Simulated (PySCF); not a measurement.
# PBE/STO-3G run of SiCl2 (SMILES Cl[Si]Cl)

What is the vertical singlet–triplet gap of SiCl2 at PBE/STO-3G? The job is set up through a Python script.

The calculation is run with PySCF 2.14.0.

8 further runs of the same task are left out: 1 that didn't finish, 7 set aside as unsound or not needed.

**Experimental background.**

Dichlorosilylene is a bent triatomic molecule with a singlet ground state, ¹A₁. The properties below are for the gas and are quoted from reference works.

Spectroscopy gives a ground-state Si–Cl bond length r₀ of 2.068 Å and a Cl–Si–Cl angle of 101.5° [4]. The r₀ length includes zero-point motion and should exceed the equilibrium length of a static calculation by a few thousandths of an ångström. The symmetric stretch ν₁ lies at 521.6 cm⁻¹ and the bend ν₂ at 200.6 cm⁻¹ [4].

The origin T₀₀ of the transition from the ground state to the excited ¹B₁ state is at 30013.5 cm⁻¹ [4], about 3.7 eV. In the excited state the bond shortens to 2.032 Å and the angle opens to 123.4° [4]. Because the angle changes by 21.9°, a vertical excitation energy calculated at the ground-state geometry lies above T₀₀; the closer counterpart is the energy difference between the two relaxed states, corrected for their zero-point energies. Laser-induced fluorescence detects the molecule in silicon chloride or chlorine plasmas with excitation at 320 nm [5]. That photon energy is about 0.15 eV above the origin, so the wavelength does not mark the origin itself.

For the standard enthalpy of formation of the gas, one compilation lists −171 ± 3 kJ/mol from mass spectrometry, −167 kJ/mol from tensimetric work and −163 ± 2 kJ/mol from flow, static and equilibrium measurements [1]. Other compiled values are −169 ± 3 kJ/mol at 298 K [3] and −165.64 kJ/mol [2]. These values span 8 kJ/mol, and the stated error ranges of the two extremes do not overlap. They can expose a gross error in a calculated enthalpy but are not a fine test.

Sources

[1] a printed reference work, on structures and heats of formation of silylenes
[2] a printed reference work, on thermochemical and exergy tables of inorganic chemicals
[3] a printed reference work, on enthalpies of formation of free radicals
[4] a printed reference work, on spectroscopy of triatomic heavy carbene analogs
[5] a printed reference work, on laser-induced fluorescence detection of plasma species

This is context; the session makes no direct comparison.

### 1 Starting point

The species is SiCl2 (3 atoms), meant as a singlet with charge 0. As SMILES, `Cl[Si]Cl`. The coordinates come from a GFN2-xTB relaxation.

Bond lengths: Si1–Cl2 2.052 Å, Si1–Cl3 2.052 Å. Angles: Cl2–Si1–Cl3 101.1°.

### 2 A single-point energy at PBE/STO-3G

Input file run.py:

```python
from pyscf import gto, dft

mol = gto.M(
    atom='Si 0.005140 -0.006950 -0.869340; Cl 1.581630 -0.018940 0.444080; Cl -1.586770 0.025890 0.425270',
    spin=0,
    charge=0,
    basis='sto-3g',
    verbose=4,
    max_memory=1860,
)

ks = dft.RKS(mol, xc='pbe')
ks.grids.level = 5
ks.conv_tol = 1e-10
ks.kernel()
if not ks.converged:
    ks = ks.newton().run(ks.mo_coeff, ks.mo_occ)

etot = ks.e_tot
print('Final energy', etot)
```

Run with:

```sh
$ OMP_NUM_THREADS=1 python run.py
```

What it wrote:

```text
PySCF version 2.14.0

[INPUT] num. atoms = 3
[INPUT] num. electrons = 48
[INPUT] charge = 0
[INPUT] spin (= nelec alpha-beta = 2S) = 0
[INPUT] symmetry False subgroup None
[INPUT] Mole.unit = angstrom
[INPUT] Symbol           X                Y                Z      unit          X                Y                Z       unit  Magmom
[INPUT]  1 Si     0.005140000000  -0.006950000000  -0.869340000000 AA    0.009713192280  -0.013133596566  -1.642814509129 Bohr   0.0
[INPUT]  2 Cl     1.581630000000  -0.018940000000   0.444080000000 AA    2.988847530396  -0.035791412799   0.839189577397 Bohr   0.0
[INPUT]  3 Cl    -1.586770000000   0.025890000000   0.425270000000 AA   -2.998560722676   0.048925009365   0.803643828994 Bohr   0.0

nuclear repulsion = 171.01197876534
number of shells = 15
number of NR pGTOs = 81
number of NR cGTOs = 27
basis = sto-3g
ecp = {}

******** <class 'pyscf.dft.rks.RKS'> ********
method = RKS
initial guess = minao
damping factor = 0
level_shift factor = 0
DIIS = <class 'pyscf.scf.diis.CDIIS'>
diis_start_cycle = 1
diis_space = 8
diis_damp = 0
SCF conv_tol = 1e-10
SCF conv_tol_grad = None
SCF max_cycles = 50
direct_scf = True
direct_scf_tol = 1e-13
XC library pyscf.dft.libxc version 7.0.0
    S. Lehtola, C. Steigemann, M. J.T. Oliveira, and M. A.L. Marques.,  SoftwareX 7, 1–5 (2018)
XC functionals = pbe
    J. P. Perdew, K. Burke, and M. Ernzerhof.,  Phys. Rev. Lett. 77, 3865 (1996)
    J. P. Perdew, K. Burke, and M. Ernzerhof.,  Phys. Rev. Lett. 78, 1396 (1997)
    J. P. Perdew, K. Burke, and M. Ernzerhof.,  Phys. Rev. Lett. 77, 3865 (1996)
    J. P. Perdew, K. Burke, and M. Ernzerhof.,  Phys. Rev. Lett. 78, 1396 (1997)
radial grids:
    Treutler-Ahlrichs [JCP 102, 346 (1995); DOI:10.1063/1.469408] (M4) radial grids

becke partition: Becke, JCP 88, 2547 (1988); DOI:10.1063/1.454033
pruning grids: <function nwchem_prune>
grids dens level: 5
symmetrized grids: False
atomic radii adjust function: <function treutler_atomic_radii_adjust>
small_rho_cutoff = 0
Set gradient conv threshold to 1e-05
Initial guess from minao.
tot grids = 129648
init E= -1195.47658729342
  HOMO = -0.260298559244314  LUMO = -0.0764198060937156  gap/eV = 5.00360
cycle= 1 E= -1195.92149240861  delta_E= -0.445  |g|= 0.379  |ddm|= 2.27
  HOMO = -0.147643456397997  LUMO = -0.0844537275530816  gap/eV = 1.71948
cycle= 2 E= -1195.59417934714  delta_E= 0.327  |g|= 0.954  |ddm|= 2.61
  HOMO = -0.158358736048199  LUMO = -0.0342789973460747  gap/eV = 3.37638
cycle= 3 E= -1196.01213644551  delta_E= -0.418  |g|= 0.0223  |ddm|= 1.74
  HOMO = -0.160114135707973  LUMO = -0.0332249410168962  gap/eV = 3.45283
cycle= 4 E= -1196.01233287454  delta_E= -0.000196  |g|= 0.00758  |ddm|= 0.0584
  HOMO = -0.159869055532279  LUMO = -0.0330496592971105  gap/eV = 3.45093
cycle= 5 E= -1196.01236595801  delta_E= -3.31e-05  |g|= 0.000983  |ddm|= 0.0198
  HOMO = -0.159847449109723  LUMO = -0.0329249190670463  gap/eV = 3.45374
cycle= 6 E= -1196.01236646858  delta_E= -5.11e-07  |g|= 0.000228  |ddm|= 0.00226
  HOMO = -0.159844227153634  LUMO = -0.0329145830740525  gap/eV = 3.45393
cycle= 7 E= -1196.01236650261  delta_E= -3.4e-08  |g|= 3.87e-05  |ddm|= 0.000668
  HOMO = -0.159840973282659  LUMO = -0.0329086374209995  gap/eV = 3.45400
cycle= 8 E= -1196.01236650346  delta_E= -8.53e-10  |g|= 2.27e-06  |ddm|= 0.000104
  HOMO = -0.159841046052726  LUMO = -0.032908880908235  gap/eV = 3.45400
cycle= 9 E= -1196.01236650346  delta_E= 1.82e-12  |g|= 2.42e-08  |ddm|= 5.16e-06
  HOMO = -0.159841042423658  LUMO = -0.0329088740195655  gap/eV = 3.45400
Extra cycle  E= -1196.01236650346  delta_E= 9.09e-13  |g|= 3.1e-08  |ddm|= 1.78e-07
converged SCF energy = -1196.01236650346
Final energy -1196.0123665034596
```

Run time: 4.8 s. Hardware: 1 thread of Arm Neoverse N1, shared host; peak memory 0.22 GiB.

### 3 The triplet

Input file start.xyz:

```xyz
3
Cl2Si
Si     0.005140    -0.006950    -0.869340
Cl     1.581630    -0.018940     0.444080
Cl    -1.586770     0.025890     0.425270
```

Input file job.py:

```python
from pyscf import gto, dft

mol = gto.Mole()
mol.atom = 'start.xyz'
mol.charge = 0
mol.basis = 'sto-3g'
mol.verbose = 3
mol.max_memory = 1860
mol.spin = 2
mol.build()

mf = dft.UKS(mol, xc='pbe')
mf.grids.level = 5
mf.conv_tol = 1e-10
mf.kernel()
if not mf.converged:
    mf = mf.newton().run(mf.mo_coeff, mf.mo_occ)

energy = mf.e_tot
print('Final energy', energy)
```

Run with:

```sh
$ OMP_NUM_THREADS=1 python job.py
```

What it wrote:

```text
WARN: HOMO -0.0764198060937172 >= LUMO -0.260298559244312

WARN: HOMO -0.0908286520664648 >= LUMO -0.14700995334601

WARN: HOMO -0.0457123315679064 >= LUMO -0.133388284883639

WARN: HOMO -0.0459443411946859 >= LUMO -0.135281948223512

WARN: HOMO -0.0460117128546169 >= LUMO -0.134924096962253

WARN: HOMO -0.0460345721615892 >= LUMO -0.13487665366818

WARN: HOMO -0.0460538754965481 >= LUMO -0.134848769838647

WARN: HOMO -0.0460605920103904 >= LUMO -0.134848645772687

WARN: HOMO -0.046060961602337 >= LUMO -0.134848842893362

WARN: HOMO -0.0460609530330489 >= LUMO -0.134848845511002

converged SCF energy = -1195.90373655355  <S^2> = 2.0014817  2S+1 = 3.0009876
Final energy -1195.903736553549
```

Wall time 8.1 s (1 thread of Arm Neoverse N1, shared host); peak memory 0.23 GiB.

### 4 Outcome

Level: PBE/STO-3G.

```
                                        quantity           value
                           singlet: total energy  -1196.01237 Eh
                          singlet: dipole moment          2.20 D
                            singlet: HOMO energy        -4.35 eV
                            singlet: LUMO energy        -0.90 eV
                          singlet: HOMO–LUMO gap         3.45 eV
                           triplet: total energy  -1195.90374 Eh
                          triplet: dipole moment          2.87 D
     triplet: HOMO energy (highest over α and β)        -1.25 eV
                                   triplet: ⟨S²⟩           2.001
vertical energy of the triplet above the singlet        2.956 eV
```

**Reading.** At this shape the triplet lies 2.96 eV (285 kJ/mol) above the singlet. In a minimal basis such a difference can be off by several eV, whatever the method. Mulliken charges (singlet) run from -0.30 on Cl3 to +0.59 on Si1.
